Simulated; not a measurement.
# C4H7N: geometry optimisation

Aim: a geometry optimisation, for C4H7N, run from a script. SMILES: CC(C)C#N.

Program: an electronic-structure code through its Python package. Level of theory: B3LYP/cc-pVDZ. These are calculated values, not measurements.

### 1 The system

Bond lengths: C1–C2 1.527 Å, C2–C3 1.527 Å, C2–C4 1.473 Å, C4–N5 1.160 Å, C1–H6 1.096 Å, C1–H7 1.095 Å, C1–H8 1.096 Å, C2–H9 1.097 Å, C3–H10 1.096 Å, C3–H11 1.095 Å, C3–H12 1.096 Å. Angles (14 of 19 angles, heavy atoms first): C1–C2–C3 110.7°, C1–C2–C4 110.3°, C3–C2–C4 110.3°, C2–C4–N5 179.9°, C1–C2–H9 108.4°, C3–C2–H9 108.3°, C4–C2–H9 108.7°, C2–C1–H6 111.5°, C2–C1–H7 110.8°, C2–C1–H8 110.9°, C2–C3–H10 110.9°, C2–C3–H11 110.8°, C2–C3–H12 111.5°, H6–C1–H7 108.0°.

No structure file is read: the coordinates are typed or built in the script.

### 2 The code

File opt.py:

```python
"""Geometry optimisation of C4H7N."""

import itertools

import dft as az
from ase.data import atomic_numbers, covalent_radii
import numpy as np

GEOMETRY = """
C     0.91680   -0.97880   -0.09040
C     0.11160    0.29120   -0.35350
C    -1.33530    0.11640    0.10060
C     0.72850    1.44030    0.33220
N     1.21470    2.34620    0.87040
H     0.94950   -1.21960    0.97840
H     0.47930   -1.83350   -0.61720
H     1.95090   -0.86540   -0.43520
H     0.11370    0.48390   -1.43320
H    -1.92260    1.01810   -0.10660
H    -1.80950   -0.72060   -0.42300
H    -1.39780   -0.07820    1.17760
"""


def main() -> None:
    system = az.Crystal.molecule()
    for line in GEOMETRY.strip().splitlines():
        symbol, *xyz = line.split()
        system = system.atom(symbol, [float(v) for v in xyz])

    setup = (
        system.calculation()
        .basis(gaussian="cc-pVDZ")  # the orbital basis, by name
        .functional("b3lyp")
    )
    symbols = [site.symbol for site in system.cartesian_sites]
    start = np.array([site.position_ang for site in system.cartesian_sites], dtype=float)
    def progress(event):
        if event["event"] == "relax_step":
            row = event["data"]
            print(f"step {row['step']:3d}  E = {row['lagrangian_ev']:.6f} eV  largest force component {row['allowed_force_max_ev_ang']:.4f} eV/A")


    summary = setup.relax(force_tolerance=0.02).session().plan().execute(on_event=progress).report
    end = np.array(summary["positions_ang"])

    print(f"E = {summary['free_energy_ev']:.6f} eV = {summary['free_energy_ev'] / 27.211386246:.7f} Ha")
    print("converged:", summary["converged"], " doubts:", summary["published_state_doubts"] or "none")

    # pairs closer than 1.2 times the sum of covalent radii, before or after
    radius = [covalent_radii[atomic_numbers[s]] for s in symbols]
    span = lambda where, i, j: np.linalg.norm(where[i] - where[j])
    bonded = [(i, j) for i, j in itertools.combinations(range(len(symbols)), 2) if min(span(start, i, j), span(end, i, j)) < 1.2 * (radius[i] + radius[j])]
    print("pair        before    after (A)")
    for i, j in bonded:
        print(f"{symbols[i]}{i}-{symbols[j]}{j}".ljust(10), f"{span(start, i, j):8.4f} {span(end, i, j):8.4f}")
    for first, second in list(itertools.combinations(bonded, 2)):
        shared = set(first) & set(second)
        if shared and symbols[(j := shared.pop())] != "H":
            i, k = sorted((set(first) | set(second)) - {j})
            u, v = end[i] - end[j], end[k] - end[j]
            angle = np.degrees(np.arccos(np.clip(u @ v / np.linalg.norm(u) / np.linalg.norm(v), -1, 1)))
            print(f"final angle {symbols[i]}{i}-{symbols[j]}{j}-{symbols[k]}{k}: {angle:.2f} deg")

    charges = summary["charge_distribution"]
    dipole = np.array(charges["dipole_moment_e_ang"]) * 4.803205
    print("dipole (D): {:.3f} {:.3f} {:.3f}, length {:.3f}".format(*dipole, np.linalg.norm(dipole)))
    print("atom  Mulliken   Lowdin")
    for symbol, m, l in zip(symbols, charges["mulliken_charges_e"], charges["lowdin_charges_e"]):
        print(f"{symbol:4s} {m:9.3f} {l:8.3f}")


if __name__ == "__main__":
    main()
```

### 3 The calls as engine input

The package turns the script's settings into the engine's input:

```yaml
crystal:
  periodic: [false, false, false]
  atoms:
    - { symbol: C, position_ang: [0.9168, -0.9788, -0.0904] }
    - { symbol: C, position_ang: [0.1116, 0.2912, -0.3535] }
    - { symbol: C, position_ang: [-1.3353, 0.1164, 0.1006] }
    - { symbol: C, position_ang: [0.7285, 1.4403, 0.3322] }
    - { symbol: "N", position_ang: [1.2147, 2.3462, 0.8704] }
    - { symbol: H, position_ang: [0.9495, -1.2196, 0.9784] }
    - { symbol: H, position_ang: [0.4793, -1.8335, -0.6172] }
    - { symbol: H, position_ang: [1.9509, -0.8654, -0.4352] }
    - { symbol: H, position_ang: [0.1137, 0.4839, -1.4332] }
    - { symbol: H, position_ang: [-1.9226, 1.0181, -0.1066] }
    - { symbol: H, position_ang: [-1.8095, -0.7206, -0.423] }
    - { symbol: H, position_ang: [-1.3978, -0.0782, 1.1776] }
basis:
  gaussian:
    orbitals: cc-pVDZ
hamiltonian:
  xc: b3lyp
relax:
  f_tol: 0.02
```

### 4 Running it

Run with:

```bash
$ python opt.py
```

**Question.** What results will this script give? Wanted: total energy; dipole moment; moves of the relaxation; energy gained; last largest force component.

As calculated:

```
                    quantity          value
                total energy  -5752.2328 eV
               dipole moment         3.83 D
     moves of the relaxation              3
               energy gained       0.021 eV
last largest force component    0.0156 eV/Å
```

What this shows: The relaxation took 3 moves; the largest shift is 0.025 Å. A measured dipole moment of C4H7N is 4.0693 D (“Rotational spectroscopy, dipole moment and ^14N nuclear hyperfine structure of iso-propyl cyanide”, 2011, arxiv:1102.5675); the calculated 3.83 D misses it by -5.9 %. The end point is the stationary point reached from this start; no frequency run checks that it is a minimum, and the basis set is modest. The Löwdin charges here are taken after orthogonalising the functions within each atom; they differ from plain Löwdin charges, and their signs can be unphysical. b3lyp holds the VWN-RPA fit, as in Gaussian; the form of ORCA and Turbomole is b3lyp5.

**Sources of the measured values.**

In iso-propyl cyanide a nitrile group, C≡N, is attached to a CH carbon that carries two equivalent methyl groups, so that the molecule has a mirror plane, which contains the a and c inertial axes. Its ground-state rotational constants, from Fourier-transform microwave spectra of a jet in neon and millimetre and submillimetre absorption in a gas cell, are A = 7940.877174(31), B = 3968.087775(27) and C = 2901.053223(22) MHz in the S-reduction [1]. Figures in parentheses here are one standard deviation in the last digits. Zero-point averaging separates these constants from equilibrium ones, usually by lowering them, and by far more than the quoted uncertainties.

The polar nitrile group lies close to the a axis, and Stark measurements in the jet give |μₐ| = 4.0219(50) D, limited mainly by the field calibration and in essential agreement with an earlier determination [1]. The c-component, 0.619(27) D, is less well determined because the a-component dominates all the Stark shifts; it disagrees with an earlier value of 1.4 D [1]. The two components combine to a total of 4.069(28) D [1], the b-component being zero by symmetry.

The field gradient at the nitrogen appears in the ¹⁴N quadrupole coupling constants, χₐₐ = −3.93838(23) and χ_bb = 2.11117(30) MHz, with χ_cc = 1.82721(24) MHz following from the zero trace; all refer to the inertial axes [1].

For removal of an electron, a reference work gives a first ionisation energy of 11.3 eV [2], a compiled value that is not a fine test.

Sources

[1] "Rotational spectroscopy, dipole moment and $^{14}$N nuclear hyperfine structure of $iso$-propyl cyanide" (2011, arXiv:1102.5675)
[2] a printed reference work, on ionisation energies and formation enthalpies of molecules

From “Rotational spectroscopy, dipole moment and ^14N nuclear hyperfine structure of iso-propyl cyanide”, 2011, arxiv:1102.5675, for the gas of C4H7N: dipole moment 4.0693 ± 0.0275 D.

Cost: two timed runs behind this (inputs of 12 atoms) needed 18 s of wall time each, on one thread of Intel Xeon Platinum 8488C (Sapphire Rapids). The hosts were shared, so the times are rough. The program was a development build.
